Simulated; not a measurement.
# CH4S: harmonic frequencies at the relaxed geometry, by script

At which frequencies does CH4S vibrate? Aim: harmonic frequencies at the relaxed geometry, for CH4S, run from a script. SMILES: CS.

All numbers are computed with an electronic-structure code through its Python package. Level of theory: PBE0/def2-TZVP.

**What is known from experiment.**

The best-established values are the rotational constants of the main isotopologue, CH₃³²SH, from a global fit to the torsional states vₜ = 0, 1 and 2: A = 3.4279249 ± 0.0000017, B = 0.4320294 ± 0.0000032 and C = 0.4132203 ± 0.0000021 cm⁻¹ [1]. The work includes millimetre and submillimetre spectra of the gas, taken at room temperature and 20–40 µbar [1]. The constants belong to the rho-axis system, so calculated principal-axis values of A and B must be transformed before comparison; C is unaffected by that rotation.

The same fit gives the threefold term of the methyl torsional barrier as V₃ = 441.69136 ± 0.00024 cm⁻¹, and an earlier fit printed beside it is lower by about 0.25 cm⁻¹ [1]. A compiled value is 443.029 ± 0.07 cm⁻¹ [2]. These differences exceed the fitting errors, perhaps because V₃ depends on the other terms in the torsional model.

Reference works give a first ionisation potential of 9.440 ± 0.005 eV [3], a proton affinity of 773.4 kJ/mol [6] and a total dipole moment of 1.52 D [7]. The standard enthalpy of formation of the gas is listed as −22.34 [4] and −22.3 kJ/mol [5], which agree within rounding. Relative to a static calculation, zero-point motion lowers the proton affinity by roughly 20 kJ/mol and normally leaves B and C slightly below their equilibrium values.

The compiled bond lengths are old microwave results: C–S 1.8170 ± 0.0002 Å and S–H 1.3298 ± 0.004 Å [9]. The narrow C–S uncertainty does not cover the difference between effective and equilibrium structures. The C–H length of 1.1045 ± 0.002 Å [9] is doubtful, being longer than is usual for a methyl C–H bond. Also doubtful for the free molecule is the methyl proton shift of 2.00 ppm [8], since such shifts are commonly tabulated for solutions.

Sources

[1] "Rotational spectroscopy of methyl mercaptan CH$_3$$^{32}$SH at millimeter and submillimeter wavelengths" (2019, arXiv:1908.07790)
[2] a printed reference work, on internal rotation barriers of small gas-phase molecules
[3] a printed reference work, on ionization potentials of molecular species
[4] a printed reference work, on thermodynamic data of sulfur compounds
[5] a printed reference work, on standard thermodynamic properties of carbon compounds
[6] a printed reference work, on gas-phase proton affinities of small molecules
[7] a printed reference work, on selected electric dipole moments of small molecules
[8] a printed reference work, on organic acidities, proton shifts and infrared bands
[9] a printed reference work, on bond lengths and angles of small carbon compounds

The runs below aren't set against these values.

## 1. Starting point

Bond lengths: C1–S2 1.804 Å, C1–H3 1.093 Å, C1–H4 1.093 Å, C1–H5 1.093 Å, S2–H6 1.341 Å. Angles: C1–S2–H6 96.6°, S2–C1–H3 109.9°, S2–C1–H4 109.9°, S2–C1–H5 109.9°, H3–C1–H4 109.1°, H3–C1–H5 109.0°, H4–C1–H5 109.1°.

The script holds or builds the structure itself.

## 2. Script

Contents of run_freq.py:

```python
"""Harmonic frequencies of CH4S at its relaxed geometry."""

import logging
import sys

import dft as az
import numpy as np

logging.basicConfig(stream=sys.stdout, format="%(name)s: %(message)s")
logger = logging.getLogger("dft_job")
logger.setLevel(logging.INFO)

mol = (
    az.Crystal.molecule()
    .atom("C", (-0.4938, 0.009, 0.0089))
    .atom("S", (1.1303, 0.7867, -0.1017))
    .atom("H", (-0.587, -0.523, 0.9589))
    .atom("H", (-1.2749, 0.7707, -0.0523))
    .atom("H", (-0.6222, -0.7013, -0.8116))
    .atom("H", (1.8476, -0.342, -0.0022))
)

setup = mol.calculation().basis(gaussian="def2-TZVP").functional("PBE0")
symbols = [site.symbol for site in mol.cartesian_sites]
start = np.array([site.position_ang for site in mol.cartesian_sites], dtype=float)
summary = setup.relax(force_tolerance=0.003, max_steps=100).run().report
end = np.array(summary["positions_ang"])

logger.info("final positions (A) and the move of each atom")
for symbol, xyz, old in zip(symbols, end, start):
    logger.info(f"{symbol:2s} {xyz[0]:10.5f} {xyz[1]:10.5f} {xyz[2]:10.5f}   {np.linalg.norm(xyz - old):7.4f}")

# same settings at the minimum
minimum = az.Crystal.molecule()
for symbol, place in zip(symbols, end):
    minimum = minimum.atom(symbol, place.tolist())
vibrating = (
    minimum.calculation()
    .basis(gaussian="def2-TZVP")
    .functional("PBE0")
    .phonons(temperatures=(100, 500, 100))
)
vib = vibrating.run().report["vibrations"]
sums = vib["harmonic_sums"]
modes = [m["omega_inv_cm"] for m in sums["modes_at_gamma"] if m["rigid_motion"] == "no"]
for number, w in enumerate(modes, start=1):
    logger.info(f"mode {number:2d} {w:9.1f} 1/cm {w / 8065.544 * 1000:8.2f} meV")
print("imaginary modes:", sum(w < 0 for w in modes), " zero-point energy:", round(sums["zero_point_energy_ev"], 4), "eV")
logger.info("T (K)   F_vib (eV)   S_vib (meV/K)   C_vib (meV/K)")
for row in zip(sums["temperatures_k"], sums["vibrational_free_energy_ev"], vib["entropy_ev_per_k"], vib["heat_capacity_ev_per_k"]):
    logger.info(f"{row[0]:6.1f} {row[1]:11.4f} {1000 * row[2]:13.4f} {1000 * row[3]:15.4f}")

# all hydrogen replaced by deuterium
heavier = vibrating.phonons(masses={"H": 2.014102}).run().report["vibrations"]["harmonic_sums"]
print("deuterated (1/cm):", " ".join(f"{m['omega_inv_cm']:.0f}" for m in heavier["modes_at_gamma"] if m["rigid_motion"] == "no"))
print("zero-point energy falls by", round(sums["zero_point_energy_ev"] - heavier["zero_point_energy_ev"], 4), "eV")
```

## 3. The calls as engine input

The engine receives this input (first run):

```yaml
crystal:
  periodic: [false, false, false]
  atoms:
    - { symbol: C, position_ang: [-0.4938, 0.009, 0.0089] }
    - { symbol: S, position_ang: [1.1303, 0.7867, -0.1017] }
    - { symbol: H, position_ang: [-0.587, -0.523, 0.9589] }
    - { symbol: H, position_ang: [-1.2749, 0.7707, -0.0523] }
    - { symbol: H, position_ang: [-0.6222, -0.7013, -0.8116] }
    - { symbol: H, position_ang: [1.8476, -0.342, -0.0022] }
basis:
  gaussian:
    orbitals: def2-TZVP
hamiltonian:
  xc: pbe0
relax:
  f_tol: 0.003
  max_steps: 100
```

## 4. The run

Command:

```console
$ python run_freq.py
```

Output:

```text
dft_job: final positions (A) and the move of each atom
dft_job: C    -0.49116   -0.01538    0.01130    0.0246
dft_job: S     1.12153    0.79042   -0.10188    0.0095
dft_job: H    -0.61568   -0.52846    0.96407    0.0297
dft_job: H    -1.23327    0.78035   -0.05410    0.0428
dft_job: H    -0.65100   -0.70759   -0.81443    0.0296
dft_job: H     1.86957   -0.31924   -0.00496    0.0318
dft_job: mode  1     244.0 1/cm    30.26 meV
dft_job: mode  2     730.4 1/cm    90.56 meV
dft_job: mode  3     804.0 1/cm    99.68 meV
dft_job: mode  4     971.9 1/cm   120.51 meV
dft_job: mode  5    1098.7 1/cm   136.22 meV
dft_job: mode  6    1353.4 1/cm   167.80 meV
dft_job: mode  7    1466.2 1/cm   181.79 meV
dft_job: mode  8    1480.8 1/cm   183.59 meV
dft_job: mode  9    2713.6 1/cm   336.44 meV
dft_job: mode 10    3067.7 1/cm   380.35 meV
dft_job: mode 11    3158.1 1/cm   391.55 meV
dft_job: mode 12    3160.3 1/cm   391.83 meV
imaginary modes: 0  zero-point energy: 1.2553 eV
dft_job: T (K)   F_vib (eV)   S_vib (meV/K)   C_vib (meV/K)
dft_job:  100.0      1.2550        0.0120          0.0341
dft_job:  200.0      1.2518        0.0536          0.0954
dft_job:  300.0      1.2439        0.1080          0.1825
dft_job:  400.0      1.2299        0.1737          0.2777
dft_job:  500.0      1.2090        0.2451          0.3641
deuterated (1/cm): 174 567 697 734 842 1034 1059 1071 1949 2197 2342 2344
zero-point energy falls by 0.3248 eV
```

It took 71 s on 1 thread of Intel Xeon 6975P-C (Granite Rapids), shared host; peak memory 0.22 GiB.

## 5. What changed from run to run

The engine's inputs for the other runs:

Run 2, against run 1:

```diff
@@ -4,6 +4,6 @@
-    - { symbol: C, position_ang: [-0.4938, 0.009, 0.0089] }
-    - { symbol: S, position_ang: [1.1303, 0.7867, -0.1017] }
-    - { symbol: H, position_ang: [-0.587, -0.523, 0.9589] }
-    - { symbol: H, position_ang: [-1.2749, 0.7707, -0.0523] }
-    - { symbol: H, position_ang: [-0.6222, -0.7013, -0.8116] }
-    - { symbol: H, position_ang: [1.8476, -0.342, -0.0022] }
+    - { symbol: C, position_ang: [-0.49115559578106416, -0.01537876027546073, 0.011301598966251962] }
+    - { symbol: S, position_ang: [1.121532546945788, 0.7904191609054988, -0.10187674320306256] }
+    - { symbol: H, position_ang: [-0.615682639194488, -0.5284648571989248, 0.9640730444261546] }
+    - { symbol: H, position_ang: [-1.2332667300588336, 0.7803544104684454, -0.05410458529330336] }
+    - { symbol: H, position_ang: [-0.6509980259189011, -0.7075873342179383, -0.8144317168345682] }
+    - { symbol: H, position_ang: [1.8695704440074994, -0.31924261968162054, -0.004961598061472228] }
@@ -15,3 +15,5 @@
-relax:
-  f_tol: 0.003
-  max_steps: 100
+phonons:
+  temperatures:
+    t_min: 100.0
+    t_max: 500.0
+    t_step: 100.0
```

Run 3, against run 1:

```diff
@@ -4,6 +4,6 @@
-    - { symbol: C, position_ang: [-0.4938, 0.009, 0.0089] }
-    - { symbol: S, position_ang: [1.1303, 0.7867, -0.1017] }
-    - { symbol: H, position_ang: [-0.587, -0.523, 0.9589] }
-    - { symbol: H, position_ang: [-1.2749, 0.7707, -0.0523] }
-    - { symbol: H, position_ang: [-0.6222, -0.7013, -0.8116] }
-    - { symbol: H, position_ang: [1.8476, -0.342, -0.0022] }
+    - { symbol: C, position_ang: [-0.49115559578106416, -0.01537876027546073, 0.011301598966251962] }
+    - { symbol: S, position_ang: [1.121532546945788, 0.7904191609054988, -0.10187674320306256] }
+    - { symbol: H, position_ang: [-0.615682639194488, -0.5284648571989248, 0.9640730444261546] }
+    - { symbol: H, position_ang: [-1.2332667300588336, 0.7803544104684454, -0.05410458529330336] }
+    - { symbol: H, position_ang: [-0.6509980259189011, -0.7075873342179383, -0.8144317168345682] }
+    - { symbol: H, position_ang: [1.8695704440074994, -0.31924261968162054, -0.004961598061472228] }
@@ -15,3 +15,7 @@
-relax:
-  f_tol: 0.003
-  max_steps: 100
+phonons:
+  temperatures:
+    t_min: 100.0
+    t_max: 500.0
+    t_step: 100.0
+  masses:
+    - { species: H, mass: 2.014102 }
```

Lines on the test bed's own set-up are left out of the output.

## 6. The runs side by side

From the records of these 3 runs:

```tsv
run	kind of run	energy from run 1 (eV)	SCF cycles in all	CPU time (s)
1	relaxation	0.0000	57	6.6
2	phonons	0.0000	265	31
3	phonons	0.0000	265	32
```

## 7. How the relaxation of run 1 went

Step by step:

| step | E - E(step 1) (eV) | largest force component (eV/Å) |
| --- | --- | --- |
| 1 | 0.0000 | 0.4627 |
| 2 | -0.0121 | 0.0786 |
| 3 | -0.0130 | 0.0180 |
| 4 | -0.0130 | 0.0037 |
| 5 | -0.0130 | 0.0012 |

Step 1 is the start.

Before: Bond lengths: C1–S2 1.804 Å, C1–H3 1.093 Å, C1–H4 1.093 Å, C1–H5 1.093 Å, S2–H6 1.341 Å. Angles: C1–S2–H6 96.6°, S2–C1–H3 109.9°, S2–C1–H4 109.9°, S2–C1–H5 109.9°, H3–C1–H4 109.1°, H3–C1–H5 109.0°, H4–C1–H5 109.1°.

After: Bond lengths: C1–S2 1.806 Å, C1–H3 1.089 Å, C1–H4 1.090 Å, C1–H5 1.089 Å, S2–H6 1.342 Å. Angles: C1–S2–H6 97.1°, S2–C1–H3 111.5°, S2–C1–H4 106.2°, S2–C1–H5 111.5°, H3–C1–H4 108.6°, H3–C1–H5 110.3°, H4–C1–H5 108.6°.

## 8. Harmonic frequencies

Frequencies (cm⁻¹; negative: imaginary): 244, 730, 804, 972, 1099, 1353, 1466, 1481, 2714, 3068, 3158, 3160.

## 9. What came out

| quantity | value |
| --- | --- |
| runs compared | 3 |
| highest frequency | 3160 cm⁻¹ |
| imaginary modes | 0 |
| zero-point energy | 1.255 eV |

**Reading.** In CPU time, run 3 cost about 4.8 times as much as run 1. Run 1: After 4 moves the largest shift is 0.043 Å, of atom 4 (H). All frequencies are real, so the geometry is a minimum. The values are harmonic; measured fundamentals also hold anharmonic shifts, mostly downward for stretches. The frequencies are harmonic and unscaled, in a modest basis. The result belongs to the one conformer reached from this start, and soft torsions count as harmonic oscillators.
